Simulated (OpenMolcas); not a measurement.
# S2 (sulfur dimer) at ROCCSD(T)/cc-pCVDZ

Aim: the energy change on altering one bond length of S2 (sulfur dimer) at ROCCSD(T)/cc-pCVDZ, from 2 runs. 

The calculation is run with OpenMolcas 26.06.

**Experimental background.**

Reference works put the equilibrium bond length of gaseous S₂ at 1.889 Å [7] and, rounded, 1.89 Å [8]. The harmonic stretching constant is 725.68 cm⁻¹ for ³²S₂ [7], with 725.6 cm⁻¹ also tabulated [8]; both are harmonic constants, not observed fundamentals. For dissociation into two sulfur atoms, compilations give 102.6 kcal/mol at 298 K [4], a figure that recurs as the S–S bond energy [5], and a D₀ of 4.38 eV [6]. D₀ is counted from the lowest vibrational level to ground-state atoms. A well depth calculated without spin-orbit coupling should therefore exceed it by about 0.09 eV, half from zero-point energy and half from the spin-orbit splitting of the atoms. The compiled enthalpy of formation of the gas is 30.80 ± 0.2 kcal/mol at 0 K [1] and 31.02 kcal/mol at 298.15 K, the latter relative to rhombic sulfur [2]; a third table has 129.03 kJ/mol [3], which falls between them. These enthalpies involve the solid element as well as the molecule, so the dissociation energy is the more direct comparison for a molecular calculation.

The first ionisation energy is compiled as 9.36 eV [9] and 9.4 eV [8], while a photoelectron value of 9.38 eV is quoted from earlier work [10]. The compiled electron affinity is 1.66 eV [11]. Double ionisation was measured by electron-ion coincidence spectroscopy on an effusive vapour from heated HgS, with ion selection used to exclude mercury contamination [10]. Spectra taken at photon energies of 40.81 and 90 eV were very similar and place vertical double ionisation at 27.3 ± 0.8 eV, leading to the ¹Σg⁺ state formed by removing the two outermost πg electrons [10]. By comparison with calculations, the next two dication states were assigned as 1 ³Σu⁺, a weak shoulder with an energy of 28.8 ± 0.8 eV, and 1 ³Δu, a stronger peak near 30.0 ± 0.8 eV [10]. In the charge-separated channel, which yields S⁺ + S⁺, the most prominent feature lies at 30.9 ± 0.8 eV and was identified as 1 ³Πg [10]. The error ranges of neighbouring dication states overlap.

Sources

[1] a printed reference work, on enthalpies of formation of small gas molecules
[2] a printed reference work, on heats and free energies of formation of compounds
[3] a printed reference work, on thermochemical and exergy tables of inorganic chemicals
[4] a printed reference work, on bond dissociation energies of gaseous molecules
[5] a printed reference work, on lone pairs, electronegativity and diatomic bond energies
[6] a printed reference work, on spectroscopic constants of diatomic molecules
[7] a printed reference work, on spectroscopic constants of diatomic molecules
[8] a printed reference work, on atomic polarizabilities and spectroscopic constants of diatomic molecules
[9] a printed reference work, on ionic radii, ionisation potentials and electron affinities
[10] "An experimental and theoretical characterization of the electronic structure of doubly ionised disulfur" (2022, doi:10.1038/s41598-022-16327-8)
[11] a printed reference work, on molecular dipole moments, polarizabilities and electron affinities

This is context; the session makes no direct comparison.

## 1. The structure to begin with

S2: 2 atoms, total charge 0, spin state triplet. As SMILES, `S=S`. The bond length is the measured one.

Bond lengths: S1–S2 1.889 Å.

## 2. The energy at ROCCSD(T)/cc-pCVDZ

Contents of job.inp:

```
&gateway
 baslib = $CurrDir
 coord
 2
 bohr
 S      0.00000000     0.00000000     0.00000000
 S      0.00000000     0.00000000     3.57007059
 basis = cc-pCVDZ
 group = NoSym

&seward

&scf
 uhf
 spin = 3
 prorbitals = 1 1

&rasscf
 fileorb = $Project.UnaOrb
 spin = 3
 nactel = 2 0 0
 inactive = 15
 ras2 = 2
 outorbitals = Canonical
 orblisting = Nothing

&motra
 jobiph
 frozen = 10

&ccsdt
 cct
 triples = 3
 iterations = 50
 extrapolation = 5 4
```

The basis set cc-pCVDZ is read from a file made from the Basis Set Exchange's data (not shown).

Started as:

```sh
export MOLCAS_MEM=1860
pymolcas job.inp > job.log
```

Log:

```text
--- Start Module: gateway ---
[...]
--- Stop Module: gateway /rc=_RC_ALL_IS_WELL_ ---
[...]
      Basis functions           54
[...]
       Convergence after  13 Iterations
[...]
::    Total SCF energy                               -795.0625930696
[...]
      Total spin, S                                     1.0108073264
[...]
      Number of active orbitals                  2
[...]
      Spin quantum number                      1.0
[...]
      Active orbitals                            2
[...]
      Number of CSFs                             1
[...]
      Number of root(s) required                 1
[...]
      Convergence after  7 iterations
[...]
      printout of CI-coefficients larger than  0.05 for root  1
      energy=    -795.051429
      conf/sym  11     Coeff  Weight
             1  uu   1.00000 1.00000
      Natural orbitals and occupation numbers for root  1
      sym 1:   1.000000   1.000000
      ************************************************************************************************************************
      *                                                    Final results                                                     *
[...]
::    RASSCF root number  1 Total energy:   -795.05142936
[...]
      Total electronic charge=   32.000000
      Total            charge=   -0.000000
[...]
      Dipole Moment (debye):
      Origin of the operator (angstrom)=    0.0000    0.0000    0.9446
                   X= -1.4798E-08               Y=  7.8222E-09               Z= -1.5413E-08           Total=  2.2754E-08
      Quadrupole Moment (debye*angstrom):
[...]
--- Start Module: motra ---
[...]
      *** WARNING: Default frozen orbitals is overwritten by user input.
      *** Default values:  10
[...]
--- Stop Module: motra /rc=_RC_ALL_IS_WELL_ ---
--- Start Module: ccsdt ---
[...]
      Convergence after                    12  Iterations
      Total energy (diff) :    -795.32483808       0.00000003
[...]
 METHOD                       : CCSD+T(CCSD)+<T3(1)WT1>+<T3(1)UT2> = CCSD(T)
[...]
       CCSD     =      -795.3248380840585
[...]
--- Stop Module: ccsdt /rc=_RC_ALL_IS_WELL_ ---
[...]
```

It took 4.8 s on 1 thread of Arm Neoverse V1, shared host; peak memory 0.39 GiB.

## 3. The distorted shape at the same level

Contents of job.input:

```
* S2 CCSD(T)

&GATEWAY
  BASLIB=$CurrDir
  COORD
  2
  bohr
  S      0.00000000     0.00000000     0.35696926
  S      0.00000000     0.00000000     3.57007059
  BASIS=cc-pCVDZ
  GROUP=NoSym

&SEWARD

&SCF
  UHF
  SPIN=3
  PRORBITALS=1 1

&RASSCF
  FILEORB=$Project.UnaOrb
  SPIN=3
  NACTEL=2 0 0
  INACTIVE=15
  RAS2=2
  OUTORBITALS=Canonical
  ORBLISTING=Nothing

&MOTRA
  JOBIPH
  FROZEN=10

&CCSDT
  CCT
  TRIPLES=3
  ITERATIONS=50
  EXTRAPOLATION=5 4
```

The basis set cc-pCVDZ is read from a file made from the Basis Set Exchange's data (not shown).

Started as:

```sh
export MOLCAS_MEM=1860
pymolcas job.input > job.log
```

Log:

```text
--- Start Module: gateway ---
[...]
--- Stop Module: gateway /rc=_RC_ALL_IS_WELL_ ---
[...]
      Basis functions           54
[...]
       Convergence after  12 Iterations
[...]
::    Total SCF energy                               -795.0302044103
[...]
      Total spin, S                                     1.0102888002
[...]
      Number of active orbitals                  2
[...]
      Spin quantum number                      1.0
[...]
      Active orbitals                            2
[...]
      Number of CSFs                             1
[...]
      Number of root(s) required                 1
[...]
      Convergence after  7 iterations
[...]
      printout of CI-coefficients larger than  0.05 for root  1
      energy=    -795.019282
      conf/sym  11     Coeff  Weight
             1  uu   1.00000 1.00000
      Natural orbitals and occupation numbers for root  1
      sym 1:   1.000000   1.000000
      ************************************************************************************************************************
      *                                                    Final results                                                     *
[...]
::    RASSCF root number  1 Total energy:   -795.01928217
[...]
      Total electronic charge=   32.000000
      Total            charge=   -0.000000
[...]
      Dipole Moment (debye):
      Origin of the operator (angstrom)=    0.0000    0.0000    1.0390
                   X= -6.0968E-08               Y=  8.5526E-08               Z=  8.7951E-09           Total=  1.0540E-07
      Quadrupole Moment (debye*angstrom):
[...]
--- Start Module: motra ---
[...]
      *** WARNING: Default frozen orbitals is overwritten by user input.
      *** Default values:  10
[...]
--- Stop Module: motra /rc=_RC_ALL_IS_WELL_ ---
--- Start Module: ccsdt ---
[...]
      Convergence after                    10  Iterations
      Total energy (diff) :    -795.28365209      -0.00000010
[...]
 METHOD                       : CCSD+T(CCSD)+<T3(1)WT1>+<T3(1)UT2> = CCSD(T)
[...]
       CCSD     =      -795.2836520885569
[...]
--- Stop Module: ccsdt /rc=_RC_ALL_IS_WELL_ ---
[...]
```

Run time: 4.5 s. Hardware: 1 thread of Arm Neoverse V1, shared host; peak memory 0.39 GiB.

## 4. Results

Level: ROCCSD(T)/cc-pCVDZ, 10 core orbitals frozen.

| quantity | value |
| --- | --- |
| first shape: total energy | -795.33548 Eh |
| first shape: (T) correction | -10.64 mEh |
| distorted shape: total energy | -795.29230 Eh |
| distorted shape: (T) correction | -8.64 mEh |
| energy change with the S1–S2 bond shortened from 1.889 to 1.700 Å | 1.175 eV |

What this shows: With the S1–S2 bond shortened from 1.889 to 1.700 Å the energy rises by 1.18 eV (113 kJ/mol). The first shape isn't relaxed at this level, so the change isn't measured from a minimum.
